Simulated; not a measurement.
**CH₄S (SMILES CS): functionals against CCSD(T) at one geometry**

A test off equilibrium: a structure displaced at random from a GFN2-xTB minimum is computed at several levels, and each is set against CCSD(T).

Program: an electronic-structure code, Gaussian basis. Level of theory: single points in def2-TZVPP. These are calculated values, not measurements.

Cores are frozen in the correlated methods.

## (1) Starting geometry

6 atoms, charge 0, spin multiplicity 1.

Atoms are counted from 1 here; the program's logs count them from 0.

Bond lengths: C1–S2 1.818 Å, C1–H3 1.003 Å, C1–H4 1.130 Å, C1–H5 1.024 Å, S2–H6 1.255 Å. Angles: S2–C1–H3 110.2°, S2–C1–H4 105.4°, S2–C1–H5 106.2°, H3–C1–H4 113.5°, H3–C1–H5 108.0°, H4–C1–H5 113.3°, C1–S2–H6 97.8°.

Geometry (Å):

```
C    -0.15120   -0.30790   -0.36710
S     0.56930    0.07030    1.25820
H    -1.10390    0.00210   -0.40410
H    -0.03500   -1.42480   -0.49380
H     0.38530    0.23480   -1.05050
H     0.37700    1.31050    1.24550
```

## (2) CCSD(T)/def2-TZVPP

run/in.yaml

```yaml
crystal:
  periodic: [false, false, false]
  atoms:
    - {symbol: C, position_ang: [-0.151200, -0.307900, -0.367100]}
    - {symbol: S, position_ang: [0.569300, 0.070300, 1.258200]}
    - {symbol: H, position_ang: [-1.103900, 0.002100, -0.404100]}
    - {symbol: H, position_ang: [-0.035000, -1.424800, -0.493800]}
    - {symbol: H, position_ang: [0.385300, 0.234800, -1.050500]}
    - {symbol: H, position_ang: [0.377000, 1.310500, 1.245500]}
basis:
  gaussian: {orbitals: def2-TZVPP}
correlation: {method: ccsd_t}
output: {forces: true}
```

The command line of these runs was not kept.

## (3) PBE0-D4/def2-TZVPP

run/in.yaml: that of step 2 with these lines changed.

```diff
@@ -11,3 +11,3 @@
   gaussian: {orbitals: def2-TZVPP}
-correlation: {method: ccsd_t}
-output: {forces: true}
+hamiltonian: {xc: pbe0, dispersion: d4}
+output: {forces: true, orbitals: {seedname: orbitals}}
```

## (4) wB97M-V/def2-TZVPP

run/in.yaml: that of step 3 with these lines changed.

```diff
@@ -11,3 +11,3 @@
   gaussian: {orbitals: def2-TZVPP}
-hamiltonian: {xc: pbe0, dispersion: d4}
-output: {forces: true, orbitals: {seedname: orbitals}}
+hamiltonian: {xc: {name: wB97M-V}}
+output: {forces: true}
```

## (5) r2SCAN-D4/def2-TZVPP

run/in.yaml: that of step 4 with these lines changed.

```diff
@@ -11,3 +11,3 @@
   gaussian: {orbitals: def2-TZVPP}
-hamiltonian: {xc: {name: wB97M-V}}
+hamiltonian: {xc: r2scan, dispersion: d4}
 output: {forces: true}
```

## (6) PBE-D4/def2-TZVPP

run/in.yaml: that of step 5 with these lines changed.

```diff
@@ -11,3 +11,3 @@
   gaussian: {orbitals: def2-TZVPP}
-hamiltonian: {xc: r2scan, dispersion: d4}
+hamiltonian: {xc: pbe, dispersion: d4}
 output: {forces: true}
```

## (7) CAM-B3LYP-D4/def2-TZVPP

run/in.yaml: that of step 6 with these lines changed.

```diff
@@ -11,3 +11,3 @@
   gaussian: {orbitals: def2-TZVPP}
-hamiltonian: {xc: pbe, dispersion: d4}
+hamiltonian: {xc: {name: CAM-B3LYP}, dispersion: d4}
 output: {forces: true}
```

## (8) BLYP-D4/def2-TZVPP

run/in.yaml: that of step 7 with these lines changed.

```diff
@@ -11,3 +11,3 @@
   gaussian: {orbitals: def2-TZVPP}
-hamiltonian: {xc: {name: CAM-B3LYP}, dispersion: d4}
+hamiltonian: {xc: {name: BLYP}, dispersion: d4}
 output: {forces: true}
```

(Steps that only read results are left out.)

Q: Predict the outcome of this session. Wanted: energy less free atoms, CCSD(T)/def2-TZVPP; RMS force component; RMS force error; HOMO and LUMO, PBE0-D4; T1 diagnostic.

As calculated:

| quantity | value |
| --- | --- |
| energy less free atoms, CCSD(T)/def2-TZVPP | -454.0 kcal/mol |
| RMS force component | 1.746 to 1.869 eV/Å over the methods |
| RMS force error | PBE0-D4 0.096, wB97M-V 0.054, r2SCAN-D4 0.046, PBE-D4 0.160, CAM-B3LYP-D4 0.068, BLYP-D4 0.163 eV/Å |
| HOMO and LUMO, PBE0-D4 | -6.75 and 0.75 eV |
| T1 diagnostic | 0.009 |

In words: Against CCSD(T) the functionals' energies less atoms differ by -15.5 to -7.5 kcal/mol, PBE-D4 by -15.5 kcal/mol. The reference is not at the basis limit: in triple zeta CCSD(T) underbinds, which counts against methods that bind more; the gaps are no ranking. On forces the order runs from r2SCAN-D4 to BLYP-D4. Frozen-core CCSD(T) forces in triple zeta carry basis errors of their own, and this is one geometry, so small gaps rank nothing.

**Sources of the measured values.**

The best-established values are the rotational constants of the main isotopologue, CH₃³²SH, from a global fit to the torsional states vₜ = 0, 1 and 2: A = 3.4279249 ± 0.0000017, B = 0.4320294 ± 0.0000032 and C = 0.4132203 ± 0.0000021 cm⁻¹ [1]. The work includes millimetre and submillimetre spectra of the gas, taken at room temperature and 20–40 µbar [1]. The constants belong to the rho-axis system, so calculated principal-axis values of A and B must be transformed before comparison; C is unaffected by that rotation.

The same fit gives the threefold term of the methyl torsional barrier as V₃ = 441.69136 ± 0.00024 cm⁻¹, and an earlier fit printed beside it is lower by about 0.25 cm⁻¹ [1]. A compiled value is 443.029 ± 0.07 cm⁻¹ [2]. These differences exceed the fitting errors, perhaps because V₃ depends on the other terms in the torsional model.

Reference works give a first ionisation potential of 9.440 ± 0.005 eV [3], a proton affinity of 773.4 kJ/mol [6] and a total dipole moment of 1.52 D [7]. The standard enthalpy of formation of the gas is listed as −22.34 [4] and −22.3 kJ/mol [5], which agree within rounding. Relative to a static calculation, zero-point motion lowers the proton affinity by roughly 20 kJ/mol and normally leaves B and C slightly below their equilibrium values.

The compiled bond lengths are old microwave results: C–S 1.8170 ± 0.0002 Å and S–H 1.3298 ± 0.004 Å [9]. The narrow C–S uncertainty does not cover the difference between effective and equilibrium structures. The C–H length of 1.1045 ± 0.002 Å [9] is doubtful, being longer than is usual for a methyl C–H bond. Also doubtful for the free molecule is the methyl proton shift of 2.00 ppm [8], since such shifts are commonly tabulated for solutions.

Sources

[1] "Rotational spectroscopy of methyl mercaptan CH$_3$$^{32}$SH at millimeter and submillimeter wavelengths" (2019, arXiv:1908.07790)
[2] a printed reference work, on internal rotation barriers of small gas-phase molecules
[3] a printed reference work, on ionization potentials of molecular species
[4] a printed reference work, on thermodynamic data of sulfur compounds
[5] a printed reference work, on standard thermodynamic properties of carbon compounds
[6] a printed reference work, on gas-phase proton affinities of small molecules
[7] a printed reference work, on selected electric dipole moments of small molecules
[8] a printed reference work, on organic acidities, proton shifts and infrared bands
[9] a printed reference work, on bond lengths and angles of small carbon compounds

Wall time of the runs with 6 atoms in the input: BLYP-D4/def2-TZVPP, 0.6 s; PBE-D4/def2-TZVPP, 0.6 s; PBE0-D4/def2-TZVPP, 0.7 s; CAM-B3LYP-D4/def2-TZVPP, 0.85 s; r2SCAN-D4/def2-TZVPP, 1.2 s; wB97M-V/def2-TZVPP, 2.2 s; CCSD(T)/def2-TZVPP, 14 s. They ran on 4 threads (processor not recorded). This isn't a like-for-like benchmark. The program was a development build.
